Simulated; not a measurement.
# AlN: relaxation and set-up runs, part 2 of 4

The task: find the equilibrium structure of AlN, then run the references that a scan would need.

DFT LDA, scalar-relativistic, plane waves, PAW. The steps go on from the part before.

**3. The relaxation**

input.yaml reads:

```yaml
crystal:
  lattice:
    - [3.1110021516, 0.0, 0.0]
    - [-1.5555010758, 2.6942068945, 0.0]
    - [0.0, 0.0, 4.978]
  atoms:
    - { symbol: Al, position: [0.3333333333, 0.6666666667, 0.0] }
    - { symbol: Al, position: [0.6666666667, 0.3333333333, 0.5] }
    - { symbol: "N", position: [0.3333333333, 0.6666666667, 0.385] }
    - { symbol: "N", position: [0.6666666667, 0.3333333333, 0.885] }
basis:
  ecutwfc: 420
kpoints:
  mp_grid: { grid: [9, 9, 6] }
hamiltonian:
  xc: lda
  pseudopotentials: { kind: paw, paw: { folder: soft_1 } }
scf:
  occupations: { method: gaussian, width: 0.02 }
output:
  forces: true
  stress: true
  eigenvalues: true
relax:
  adjacent_minimum: "off"
  f_tol: 0.005
  max_steps: 80
  cell: { stress_tol: 0.05 }
```

On the command line:

```
dft run input.yaml --threads 1 --pin off --max-ram 3072MiB --backend cpu --events-out ev --progress --plain --runs-dir out
```

The log of the run:

```text
Warning: <dir> the record states the generating functional pbe (its physics header spells it `PBE`), which answers neither for hamiltonian.xc's functional nor for the lda family's — results may be inconsistent (PPs are generated against a specific XC)
Warning: <dir> the record states the generating functional pbe (its physics header spells it `PBE`), which answers neither for hamiltonian.xc's functional nor for the lda family's — results may be inconsistent (PPs are generated against a specific XC)
Warning: RAYON_NUM_THREADS=1 ignored (pool sized by the plan → 1); use --threads N
Engine: dft, aarch64-unknown-linux-gnu
Pseudopotentials: kind: paw
Pseudopotential: Al, paw, valence charge 3, recommended cutoff 420 eV (normal), <dir>
Pseudopotential: N, paw, valence charge 5, recommended cutoff 420 eV (normal), <dir>
Functional definition: SPW92
  exchange = slater_x
  correlation = pw_c
Crystal: 4 atoms, lattice volume = 41.724 Å³
Basis set: ecut = 420 eV, 809 PW (Γ)
Bands: 12, of which v1, the nominal top of the filled ones, is band 8 counted from 1 (7 counted from 0)
Symmetry: 12 space group operations
Space group: P63mc (ITA 186), of the structure as read, at distance tolerance 3.5e-5 Å
k-points: 48 of 486 (time reversal used)
Non-local potential: Al, projectors of the file, l = 0: 2, l = 1: 2, l = 2: 1
Non-local potential: N, projectors of the file, l = 0: 2, l = 1: 2, l = 2: 1
PAW form: soft (Blöchl's): semilocal exchange-correlation on the pseudo side does not see the compensation charge
PAW frozen core: Al, regenerated for the run's functional, and the local potential with it (the file was generated under x = pbe(κ = 0.804, μ = 0.2195149727645171), c = pbe(β = 0.06672455060314922))
PAW frozen core: N, regenerated for the run's functional, and the local potential with it (the file was generated under x = pbe(κ = 0.804, μ = 0.2195149727645171), c = pbe(β = 0.06672455060314922))
PAW one-centre angular grid: Al, 110 points (default); XC on 64 Gauss nodes
PAW one-centre angular grid: N, 110 points (default); XC on 64 Gauss nodes
Initial density: superposition of atomic densities (chi_scale 0.1, normalization cell, long waves kept (reshape's long-wave potential 0.00 eV rms))
Initial wavefunctions: pseudopotential atomic-orbital guess
Functional: x = slater, c = lda
SCF iter   1: F=—  HF=-1782.656774 eV  |F-HF|=—  |Δ(HF+E_count)|=         —  Δρ=1.34e-1  dr2=9.10e0  ethr=3.10e-3  ⟨swp⟩=5.7  Hψ=3655  notcnv=0
preconditioner: auto → none  [insulator: Δε(μ)=5.549 eV  Ē_g=14.179 eV  σ=0.020 eV  W_gap=1.00  n_scr=2 (ndim 8)  ℏωp=23.0 eV  f_vac=0.000  D(μ)=0.00/eV (n_scr^D=0)  ε∞_Penn≈3.6]
SCF iter   2: F=—  HF=-1779.833947 eV  |F-HF|=—  |Δ(HF+E_count)|=    2.82e0  Δρ=3.45e-2  dr2=3.37e-1  ethr=3.10e-3  ⟨swp⟩=2.9  Hψ=1692  notcnv=0
SCF iter   3: F=—  HF=-1779.713172 eV  |F-HF|=—  |Δ(HF+E_count)|=   1.21e-1  Δρ=1.28e-2  dr2=4.02e-2  ethr=2.11e-3  ⟨swp⟩=1.0  Hψ=664  notcnv=0
SCF iter   4: F=—  HF=-1779.697573 eV  |F-HF|=—  |Δ(HF+E_count)|=   1.56e-2  Δρ=4.61e-4  dr2=6.41e-5  ethr=2.51e-4  ⟨swp⟩=2.0  Hψ=765  notcnv=0
SCF iter   5: F=—  HF=-1779.697570 eV  |F-HF|=—  |Δ(HF+E_count)|=   2.67e-6  Δρ=4.45e-5  dr2=5.29e-7  ethr=4.01e-7  ⟨swp⟩=2.0  Hψ=918  notcnv=0
SCF iter   6: F=-1779.697570 eV  HF=-1779.697570 eV  |F-HF|=1.08e-9  |Δ(HF+E_count)|=   8.41e-8  Δρ=7.42e-6  dr2=8.01e-9  ethr=6.25e-10  ⟨swp⟩=5.1  Hψ=2997  notcnv=0
SCF 1 converged in 6 iterations: F = -1779.697570 eV  dr2 = 8.01e-9
relax step   1: F+E_penalty+E_count = -1779.69757017 eV  Δ(F+E_penalty+E_count) = +0.000e0 eV  max|allowed force component| = 1.834e-1 eV/Å  Δτ_max = 0.0000 Å  P = -4.374 GPa  Ω = 41.724 Å³  (6 SCF iters, dr2 threshold 1.00e-7 eV, accepted)
Crystal: 4 atoms, lattice volume = 41.276 Å³
Basis set: ecut = 420 eV, 785 PW (Γ)
Initial density: handed on by an earlier stage of this run
Initial wavefunctions: those handed on with the density
iter 1 solved again at ethr=1.94e-5 eV; its pass at ethr=3.10e-3 eV (dr2=3.10e-3 eV) is discarded
SCF iter   1: F=—  HF=-1779.710130 eV  |F-HF|=—  |Δ(HF+E_count)|=         —  Δρ=2.59e-3  dr2=3.15e-3  ethr=1.94e-5  ⟨swp⟩=1.0  Hψ=3619  notcnv=0
preconditioner: auto → none  [insulator: Δε(μ)=4.310 eV  Ē_g=13.082 eV  σ=0.020 eV  W_gap=1.00  n_scr=2 (ndim 8)  ℏωp=23.1 eV  f_vac=0.000  D(μ)=0.00/eV (n_scr^D=0)  ε∞_Penn≈4.1]
SCF iter   2: F=—  HF=-1779.709154 eV  |F-HF|=—  |Δ(HF+E_count)|=   9.76e-4  Δρ=4.24e-4  dr2=7.35e-5  ethr=1.94e-5  ⟨swp⟩=2.1  Hψ=1028  notcnv=0
SCF iter   3: F=—  HF=-1779.709121 eV  |F-HF|=—  |Δ(HF+E_count)|=   3.26e-5  Δρ=1.56e-4  dr2=6.91e-6  ethr=4.59e-7  ⟨swp⟩=1.9  Hψ=836  notcnv=0
iter 4 did not close the SCF: its close was put off for the readings that it lacked (scf_convergence_deferred on its scf_iter line)
SCF iter   4: F=-1779.709117 eV  HF=-1779.709117 eV  |F-HF|=8.19e-9  |Δ(HF+E_count)|=   3.97e-6  Δρ=9.69e-6  dr2=2.17e-8  ethr=4.32e-8  ⟨swp⟩=2.0  Hψ=874  notcnv=0
iter 5 did not close the SCF: its close was put off for the readings that it lacked (scf_convergence_deferred on its scf_iter line)
SCF iter   5: F=-1779.709117 eV  HF=-1779.709117 eV  |F-HF|=7.00e-11  |Δ(HF+E_count)|=   3.23e-9  Δρ=1.63e-6  dr2=5.88e-10  ethr=1.36e-10  ⟨swp⟩=2.6  Hψ=977  notcnv=0
SCF iter   6: F=-1779.709117 eV  HF=-1779.709117 eV  |F-HF|=9.09e-13  |Δ(HF+E_count)|=  2.27e-12  Δρ=1.27e-7  dr2=3.57e-12  ethr=3.68e-12  ⟨swp⟩=1.0  Hψ=1676  notcnv=0
SCF 2 converged in 6 iterations: F = -1779.709117 eV  dr2 = 3.57e-12
relax step   2: F+E_penalty+E_count = -1779.70911733 eV  Δ(F+E_penalty+E_count) = -1.155e-2 eV  max|allowed force component| = 1.368e-1 eV/Å  Δτ_max = 0.0021 Å  P = -2.182 GPa  Ω = 41.276 Å³  energy of the carried Pulay correction = +1.043e-3 eV  (6 SCF iters, dr2 threshold 4.00e-7 eV, accepted)
Crystal: 4 atoms, lattice volume = 40.876 Å³
iter 1 solved again at ethr=2.01e-5 eV; its pass at ethr=3.10e-3 eV (dr2=3.21e-3 eV) is discarded
SCF iter   1: F=—  HF=-1779.715537 eV  |F-HF|=—  |Δ(HF+E_count)|=         —  Δρ=2.71e-3  dr2=3.30e-3  ethr=2.01e-5  ⟨swp⟩=1.0  Hψ=3650  notcnv=0
preconditioner: auto → none  [insulator: Δε(μ)=4.439 eV  Ē_g=13.154 eV  σ=0.020 eV  W_gap=1.00  n_scr=2 (ndim 8)  ℏωp=23.2 eV  f_vac=0.000  D(μ)=0.00/eV (n_scr^D=0)  ε∞_Penn≈4.1]
SCF iter   2: F=—  HF=-1779.714442 eV  |F-HF|=—  |Δ(HF+E_count)|=   1.09e-3  Δρ=5.63e-4  dr2=1.14e-4  ethr=2.01e-5  ⟨swp⟩=2.2  Hψ=1033  notcnv=0
SCF iter   3: F=—  HF=-1779.714397 eV  |F-HF|=—  |Δ(HF+E_count)|=   4.51e-5  Δρ=1.75e-4  dr2=7.43e-6  ethr=7.10e-7  ⟨swp⟩=2.0  Hψ=909  notcnv=0
iter 4 did not close the SCF: its close was put off for the readings that it lacked (scf_convergence_deferred on its scf_iter line)
SCF iter   4: F=-1779.714394 eV  HF=-1779.714394 eV  |F-HF|=3.16e-8  |Δ(HF+E_count)|=   3.15e-6  Δρ=1.87e-5  dr2=7.18e-8  ethr=4.64e-8  ⟨swp⟩=1.9  Hψ=853  notcnv=0
iter 5 did not close the SCF: its close was put off for the readings that it lacked (scf_convergence_deferred on its scf_iter line)
SCF iter   5: F=-1779.714394 eV  HF=-1779.714394 eV  |F-HF|=1.31e-10  |Δ(HF+E_count)|=   1.67e-8  Δρ=2.89e-6  dr2=1.48e-9  ethr=4.49e-10  ⟨swp⟩=2.7  Hψ=957  notcnv=0
SCF iter   6: F=-1779.714394 eV  HF=-1779.714394 eV  |F-HF|=2.27e-13  |Δ(HF+E_count)|=  3.48e-11  Δρ=1.54e-7  dr2=4.67e-12  ethr=9.26e-12  ⟨swp⟩=1.0  Hψ=1664  notcnv=0
SCF 3 converged in 6 iterations: F = -1779.714394 eV  dr2 = 4.67e-12
relax step   3: F+E_penalty+E_count = -1779.71439398 eV  Δ(F+E_penalty+E_count) = -5.277e-3 eV  max|allowed force component| = 2.711e-2 eV/Å  Δτ_max = 0.0064 Å  P = -0.106 GPa  Ω = 40.876 Å³  energy of the carried Pulay correction = +1.984e-3 eV  (6 SCF iters, dr2 threshold 4.00e-7 eV, accepted)
Crystal: 4 atoms, lattice volume = 40.856 Å³
iter 1 solved again at ethr=1.49e-7 eV; its pass at ethr=3.10e-3 eV (dr2=2.39e-5 eV) is discarded
SCF iter   1: F=—  HF=-1779.714517 eV  |F-HF|=—  |Δ(HF+E_count)|=         —  Δρ=2.54e-4  dr2=2.57e-5  ethr=1.49e-7  ⟨swp⟩=1.5  Hψ=3521  notcnv=0
preconditioner: auto → none  [insulator: Δε(μ)=4.412 eV  Ē_g=13.142 eV  σ=0.020 eV  W_gap=1.00  n_scr=2 (ndim 8)  ℏωp=23.2 eV  f_vac=0.000  D(μ)=0.00/eV (n_scr^D=0)  ε∞_Penn≈4.1]
SCF iter   2: F=—  HF=-1779.714507 eV  |F-HF|=—  |Δ(HF+E_count)|=   1.00e-5  Δρ=7.39e-5  dr2=1.70e-6  ethr=1.49e-7  ⟨swp⟩=2.7  Hψ=937  notcnv=0
iter 3 did not close the SCF: its close was put off for the readings that it lacked (scf_convergence_deferred on its scf_iter line)
SCF iter   3: F=-1779.714506 eV  HF=-1779.714506 eV  |F-HF|=1.18e-8  |Δ(HF+E_count)|=   6.18e-7  Δρ=1.62e-5  dr2=4.68e-8  ethr=1.06e-8  ⟨swp⟩=2.5  Hψ=929  notcnv=0
iter 4 did not close the SCF: its close was put off for the readings that it lacked (scf_convergence_deferred on its scf_iter line)
SCF iter   4: F=-1779.714506 eV  HF=-1779.714506 eV  |F-HF|=7.31e-10  |Δ(HF+E_count)|=   7.40e-9  Δρ=2.56e-6  dr2=1.50e-9  ethr=2.93e-10  ⟨swp⟩=2.0  Hψ=958  notcnv=0
iter 5 did not close the SCF: its close was put off for the readings that it lacked (scf_convergence_deferred on its scf_iter line)
SCF iter   5: F=-1779.714506 eV  HF=-1779.714506 eV  |F-HF|=2.27e-12  |Δ(HF+E_count)|=  2.09e-10  Δρ=3.48e-7  dr2=1.78e-11  ethr=9.38e-12  ⟨swp⟩=2.1  Hψ=859  notcnv=0
SCF iter   6: F=-1779.714506 eV  HF=-1779.714506 eV  |F-HF|=2.27e-13  |Δ(HF+E_count)|=  3.18e-12  Δρ=3.11e-8  dr2=1.35e-13  ethr=1.00e-12  ⟨swp⟩=1.0  Hψ=1344  notcnv=0
SCF 4 converged in 6 iterations: F = -1779.714506 eV  dr2 = 1.35e-13
relax step   4: F+E_penalty+E_count = -1779.71450625 eV  Δ(F+E_penalty+E_count) = -1.123e-4 eV  max|allowed force component| = 2.121e-4 eV/Å  Δτ_max = 0.0010 Å  P = -0.004 GPa  Ω = 40.856 Å³  energy of the carried Pulay correction = +2.032e-3 eV  (6 SCF iters, dr2 threshold 1.25e-7 eV, accepted)
Initial wavefunctions: pseudopotential atomic-orbital guess (no wavefunctions were taken with the density)
iter 1 solved again at ethr=1.14e-8 eV; its pass at ethr=3.10e-3 eV (dr2=1.83e-6 eV) is discarded
SCF iter   1: F=—  HF=-1779.712736 eV  |F-HF|=—  |Δ(HF+E_count)|=         —  Δρ=1.04e-4  dr2=6.06e-7  ethr=1.14e-8  ⟨swp⟩=3.0  Hψ=5571  notcnv=0
preconditioner: auto → none  [insulator: Δε(μ)=4.412 eV  Ē_g=13.141 eV  σ=0.020 eV  W_gap=1.00  n_scr=2 (ndim 8)  ℏωp=23.2 eV  f_vac=0.000  D(μ)=0.00/eV (n_scr^D=0)  ε∞_Penn≈4.1]
SCF iter   2: F=—  HF=-1779.712736 eV  |F-HF|=—  |Δ(HF+E_count)|=   1.18e-7  Δρ=4.92e-5  dr2=1.18e-7  ethr=3.79e-9  ⟨swp⟩=2.2  Hψ=955  notcnv=0
SCF iter   3: F=—  HF=-1779.712736 eV  |F-HF|=—  |Δ(HF+E_count)|=   7.90e-8  Δρ=7.93e-6  dr2=4.79e-9  ethr=7.36e-10  ⟨swp⟩=1.1  Hψ=591  notcnv=0
SCF iter   4: F=—  HF=-1779.712736 eV  |F-HF|=—  |Δ(HF+E_count)|=   1.60e-9  Δρ=6.26e-7  dr2=4.91e-11  ethr=2.99e-11  ⟨swp⟩=2.1  Hψ=864  notcnv=0
iter 5 did not close the SCF: its close was put off for the readings that it lacked (scf_convergence_deferred on its scf_iter line)
SCF iter   5: F=-1779.712736 eV  HF=-1779.712736 eV  |F-HF|=6.82e-13  |Δ(HF+E_count)|=  3.64e-12  Δρ=3.27e-8  dr2=4.64e-13  ethr=1.00e-12  ⟨swp⟩=1.0  Hψ=576  notcnv=0
SCF iter   6: F=-1779.712736 eV  HF=-1779.712736 eV  |F-HF|=2.27e-13  |Δ(HF+E_count)|=    0.00e0  Δρ=6.70e-9  dr2=1.63e-14  ethr=1.00e-12  ⟨swp⟩=2.0  Hψ=1567  notcnv=0
SCF 5 converged in 6 iterations: F = -1779.712736 eV  dr2 = 1.63e-14
relax step   5: F+E_penalty+E_count = -1779.71273595 eV  Δ(F+E_penalty+E_count) = +1.770e-3 eV  max|allowed force component| = 2.755e-4 eV/Å  Δτ_max = 0.0000 Å  P = -0.091 GPa  Ω = 40.856 Å³  stress off target by 9.61e-2 GPa  SCF on the basis re-selected at this cell (its energy is not comparable with the rows above)  (6 SCF iters)
basis re-selected at this cell: Δ(F+E_penalty+E_count) = +1.770e-3 eV, ΔP = -0.087 GPa vs the last step (what re-selecting the basis moved, of the pressure what is left beyond the Pulay correction that the steps carried, after the strain that the cell walked since its last selection, with what the two solves' SCF thresholds leave and, on support functions, any second-order correction that the steps lacked; it is no measure of the basis error at this ecutwfc). This SCF's stress stands 9.61e-2 GPa from its target on what of the cell is left free (relax.cell.stress_tol is 5.00e-2 GPa) and its largest allowed force component is 2.76e-4 eV/Å (relax.f_tol is 5.00e-3 eV/Å): not within both, so this SCF does not close the relaxation
Crystal: 4 atoms, lattice volume = 40.838 Å³
iter 1 solved again at ethr=3.15e-8 eV; its pass at ethr=3.10e-3 eV (dr2=5.04e-6 eV) is discarded
SCF iter   1: F=—  HF=-1779.712784 eV  |F-HF|=—  |Δ(HF+E_count)|=         —  Δρ=1.05e-4  dr2=5.11e-6  ethr=3.15e-8  ⟨swp⟩=1.0  Hψ=3457  notcnv=0
preconditioner: auto → none  [insulator: Δε(μ)=4.417 eV  Ē_g=13.145 eV  σ=0.020 eV  W_gap=1.00  n_scr=2 (ndim 8)  ℏωp=23.2 eV  f_vac=0.000  D(μ)=0.00/eV (n_scr^D=0)  ε∞_Penn≈4.1]
SCF iter   2: F=—  HF=-1779.712782 eV  |F-HF|=—  |Δ(HF+E_count)|=   1.58e-6  Δρ=1.72e-5  dr2=1.19e-7  ethr=3.15e-8  ⟨swp⟩=2.1  Hψ=854  notcnv=0
iter 3 did not close the SCF: its close was put off for the readings that it lacked (scf_convergence_deferred on its scf_iter line)
SCF iter   3: F=-1779.712782 eV  HF=-1779.712782 eV  |F-HF|=7.33e-9  |Δ(HF+E_count)|=   5.35e-8  Δρ=6.36e-6  dr2=1.13e-8  ethr=7.44e-10  ⟨swp⟩=1.8  Hψ=828  notcnv=0
iter 4 did not close the SCF: its close was put off for the readings that it lacked (scf_convergence_deferred on its scf_iter line)
SCF iter   4: F=-1779.712782 eV  HF=-1779.712782 eV  |F-HF|=7.50e-12  |Δ(HF+E_count)|=   6.46e-9  Δρ=3.39e-7  dr2=2.66e-11  ethr=7.03e-11  ⟨swp⟩=2.0  Hψ=894  notcnv=0
iter 5 did not close the SCF: its close was put off for the readings that it lacked (scf_convergence_deferred on its scf_iter line)
SCF iter   5: F=-1779.712782 eV  HF=-1779.712782 eV  |F-HF|=4.55e-13  |Δ(HF+E_count)|=  2.27e-12  Δρ=3.70e-8  dr2=3.24e-13  ethr=1.00e-12  ⟨swp⟩=1.0  Hψ=576  notcnv=0
SCF iter   6: F=-1779.712782 eV  HF=-1779.712782 eV  |F-HF|=0.00e0  |Δ(HF+E_count)|=  2.27e-13  Δρ=6.09e-9  dr2=5.27e-15  ethr=1.00e-12  ⟨swp⟩=1.0  Hψ=1344  notcnv=0
SCF 6 converged in 6 iterations: F = -1779.712782 eV  dr2 = 5.27e-15
relax step   6: F+E_penalty+E_count = -1779.71278202 eV  Δ(F+E_penalty+E_count) = -4.606e-5 eV  max|allowed force component| = 3.434e-5 eV/Å  Δτ_max = 0.0001 Å  P = -0.000 GPa  Ω = 40.838 Å³  energy of the carried Pulay correction = +4.102e-5 eV  (6 SCF iters, dr2 threshold 2.31e-8 eV, accepted)
iter 1 solved again at ethr=9.54e-9 eV; its pass at ethr=3.10e-3 eV (dr2=1.53e-6 eV) is discarded
SCF iter   1: F=—  HF=-1779.712746 eV  |F-HF|=—  |Δ(HF+E_count)|=         —  Δρ=3.43e-6  dr2=5.53e-10  ethr=9.54e-9  ⟨swp⟩=3.1  Hψ=5585  notcnv=0
preconditioner: auto → none  [insulator: Δε(μ)=4.416 eV  Ē_g=13.144 eV  σ=0.020 eV  W_gap=1.00  n_scr=2 (ndim 8)  ℏωp=23.2 eV  f_vac=0.000  D(μ)=0.00/eV (n_scr^D=0)  ε∞_Penn≈4.1]
SCF iter   2: F=—  HF=-1779.712746 eV  |F-HF|=—  |Δ(HF+E_count)|=  4.80e-10  Δρ=1.67e-6  dr2=1.21e-10  ethr=3.46e-12  ⟨swp⟩=2.3  Hψ=945  notcnv=0
iter 3 did not close the SCF: its close was put off for the readings that it lacked (scf_convergence_deferred on its scf_iter line)
SCF iter   3: F=-1779.712746 eV  HF=-1779.712746 eV  |F-HF|=3.18e-12  |Δ(HF+E_count)|=  1.78e-10  Δρ=2.35e-7  dr2=7.40e-12  ethr=1.00e-12  ⟨swp⟩=1.1  Hψ=594  notcnv=0
iter 4 did not close the SCF: its close was put off for the readings that it lacked (scf_convergence_deferred on its scf_iter line)
SCF iter   4: F=-1779.712746 eV  HF=-1779.712746 eV  |F-HF|=6.82e-13  |Δ(HF+E_count)|=  2.27e-13  Δρ=2.47e-8  dr2=9.95e-14  ethr=1.00e-12  ⟨swp⟩=1.0  Hψ=576  notcnv=0
iter 5 did not close the SCF: its close was put off for the readings that it lacked (scf_convergence_deferred on its scf_iter line)
SCF iter   5: F=-1779.712746 eV  HF=-1779.712746 eV  |F-HF|=2.27e-13  |Δ(HF+E_count)|=  9.09e-13  Δρ=3.70e-9  dr2=5.87e-15  ethr=1.00e-12  ⟨swp⟩=1.0  Hψ=576  notcnv=0
iter 6 did not close the SCF: its close was put off for the readings that it lacked (scf_convergence_deferred on its scf_iter line)
SCF iter   6: F=-1779.712746 eV  HF=-1779.712746 eV  |F-HF|=0.00e0  |Δ(HF+E_count)|=  2.27e-13  Δρ=1.48e-9  dr2=9.15e-16  ethr=1.00e-12  ⟨swp⟩=1.0  Hψ=576  notcnv=0
SCF iter   7: F=-1779.712746 eV  HF=-1779.712746 eV  |F-HF|=2.27e-13  |Δ(HF+E_count)|=    0.00e0  Δρ=2.05e-10  dr2=1.53e-17  ethr=1.00e-12  ⟨swp⟩=1.0  Hψ=1344  notcnv=0
SCF 7 converged in 7 iterations: F = -1779.712746 eV  dr2 = 1.53e-17
relax step   7: F+E_penalty+E_count = -1779.71274582 eV  Δ(F+E_penalty+E_count) = +3.619e-5 eV  max|allowed force component| = 1.419e-5 eV/Å  Δτ_max = 0.0000 Å  P = -0.001 GPa  Ω = 40.838 Å³  stress off target by 5.69e-3 GPa  SCF on the basis re-selected at this cell (its energy is not comparable with the rows above)  (7 SCF iters)
basis re-selected at this cell: Δ(F+E_penalty+E_count) = +3.619e-5 eV, ΔP = -0.001 GPa vs the last step (what re-selecting the basis moved, of the pressure what is left beyond the Pulay correction that the steps carried, after the strain that the cell walked since its last selection, with what the two solves' SCF thresholds leave and, on support functions, any second-order correction that the steps lacked; it is no measure of the basis error at this ecutwfc). This SCF's stress stands 5.69e-3 GPa from its target on what of the cell is left free (relax.cell.stress_tol is 5.00e-2 GPa) and its largest allowed force component is 1.42e-5 eV/Å (relax.f_tol is 5.00e-3 eV/Å): within both
SCF converged after 7 iterations
Free energy (F): -1779.712746 eV
Harris-Foulkes:  -1779.712746 eV  (|F-HF|=2.27e-13)
Internal energy: -1779.712746 eV  (E = F + TS)
E sigma→0 (E₀):  -1779.712746 eV
Fermi energy:    9.303431 eV
--- Per-component energies (eV) ---
  E_band       = 29.388021
  E_kinetic    = 313.985997
  E_local      = -417.736881  (includes V_loc(G=0)·N_el)
  E_nonlocal   = 93.398289
  E_hartree    = 152.386724
  E_xc         = -196.400669
  E_vxc        = -213.862204  (∫ρ·V_xc dr)
  E_paw        = -1129.325657  (= ΣΔE_a)
  E_vpaw       = -51.172271  (= ΣTr[D̂ρ^β])
  E_aug_tail   = 0.001642  (compensation charges beyond the density's cutoff)
  E_ewald      = -596.293712
  E_core_change = 0.271521  (= ΣΔE_core)
  E_smearing   = -0.000000  (= −TS)
  E_closure    = 0.000000  (closes the sum)
  Σ components = -1779.712746   (vs F -1779.712746, Δ=0.00e0)
--- Forces (eV/Å), atoms counted from 1 ---
  atom   1  Al     0.00000000    -0.00000000    -0.00001157
  atom   2  Al     0.00000000     0.00000000    -0.00001157
  atom   3  N      0.00000000    -0.00000000     0.00001681
  atom   4  N      0.00000000     0.00000000     0.00001681
  max |Σ_I F_I| component: 1.05e-5 eV/Å
--- Stress (GPa, compression-positive) ---
       -0.004801       0.000000       0.000000
        0.000000      -0.004801      -0.000000
        0.000000      -0.000000       0.005694
  P = ⅓ Tr σ = -0.0013 GPa (-0.013 kbar)
--- Band table (eV; the first three rows and the last of 48) ---
  k-point 0: bands = ["-8.0649", "-5.7803", "0.9592", "6.2089", "6.2089", "6.8672", "6.8672", "7.0956", "11.5112", "13.8316", "17.7542", "18.2023"]
  k-point 1: bands = ["-7.9537", "-6.0071", "1.3515", "6.2505", "6.2505", "6.4980", "6.8205", "6.8205", "11.9885", "13.9059", "17.5746", "18.1704"]
  k-point 2: bands = ["-7.6309", "-6.5392", "2.3689", "5.1980", "6.3657", "6.3657", "6.6949", "6.6949", "12.9181", "13.9912", "17.2796", "18.2225"]
  k-point 47: bands = ["-5.3545", "-5.3545", "2.1549", "2.1549", "3.1127", "3.1127", "6.2895", "6.2895", "14.4554", "14.4554", "14.9282", "14.9282"]
--- Relaxed structure (5 steps of the walk, 5 accepted, 2 SCFs on fresh bases) ---
  F+E_penalty+E_count = -1779.71274582 eV   max|allowed force component| = 1.419e-5 eV/Å   (the final SCF, on the basis selected at the relaxed cell)
  cell:  # Å, volume = 40.8379 Å³
    - [3.088657297785344, 0.0, -3.0059489052102074e-88]
    - [-1.544328648892672, 2.6748556834663058, 1.5029744526051037e-88]
    - [-4.8099014147188767e-88, 0.0, 4.94302556364964]
  atoms:
    - { symbol: Al, position: [0.33333333333333337, 0.6666666666666667, 0.001506043180711882] }
    - { symbol: Al, position: [0.6666666666666666, 0.33333333333333337, 0.501506043180712] }
    - { symbol: N, position: [0.33333333333333337, 0.6666666666666667, 0.3834939568192882] }
    - { symbol: N, position: [0.6666666666666666, 0.33333333333333337, 0.8834939568192882] }
```

Run time: 15 s. Hardware: 1 thread of Arm Neoverse V2, shared host; peak memory 0.3 GiB.

Relaxation path:

```csv
step,energy from step 1 (eV/cell),largest force component (eV/Å),pressure (GPa),volume (Å³)
1,0.0000,0.1834,-4.37,41.72
2,-0.0115,0.1368,-2.18,41.28
3,-0.0168,0.0271,-0.11,40.88
4,-0.0169,0.0002,0.00,40.86
5,-0.0152,0.0003,-0.09,40.86
6,-0.0152,0.0000,0.00,40.84
7,-0.0152,0.0000,0.00,40.84
```

Step 1 is the start. Steps 5, 7 each repeat the geometry before them on a plane-wave basis chosen anew, so the energy can jump there without any move.

|  | before | after | change |
| --- | --- | --- | --- |
| a (Å) | 3.111 | 3.089 | -0.7 % |
| b (Å) | 3.111 | 3.089 | -0.7 % |
| c (Å) | 4.978 | 4.943 | -0.7 % |
| volume (Å³/atom) | 10.43 | 10.21 | -2.1 % |
| shortest distance (Å) | 1.885 | 1.876 | -0.5 % |
| space group (0.01 Å) | P6_3mc | P6_3mc | same |

Forces and stress were held to the start's 12 operations: a distortion of lower symmetry was not tested.

(Continued in part 3 of 4.)
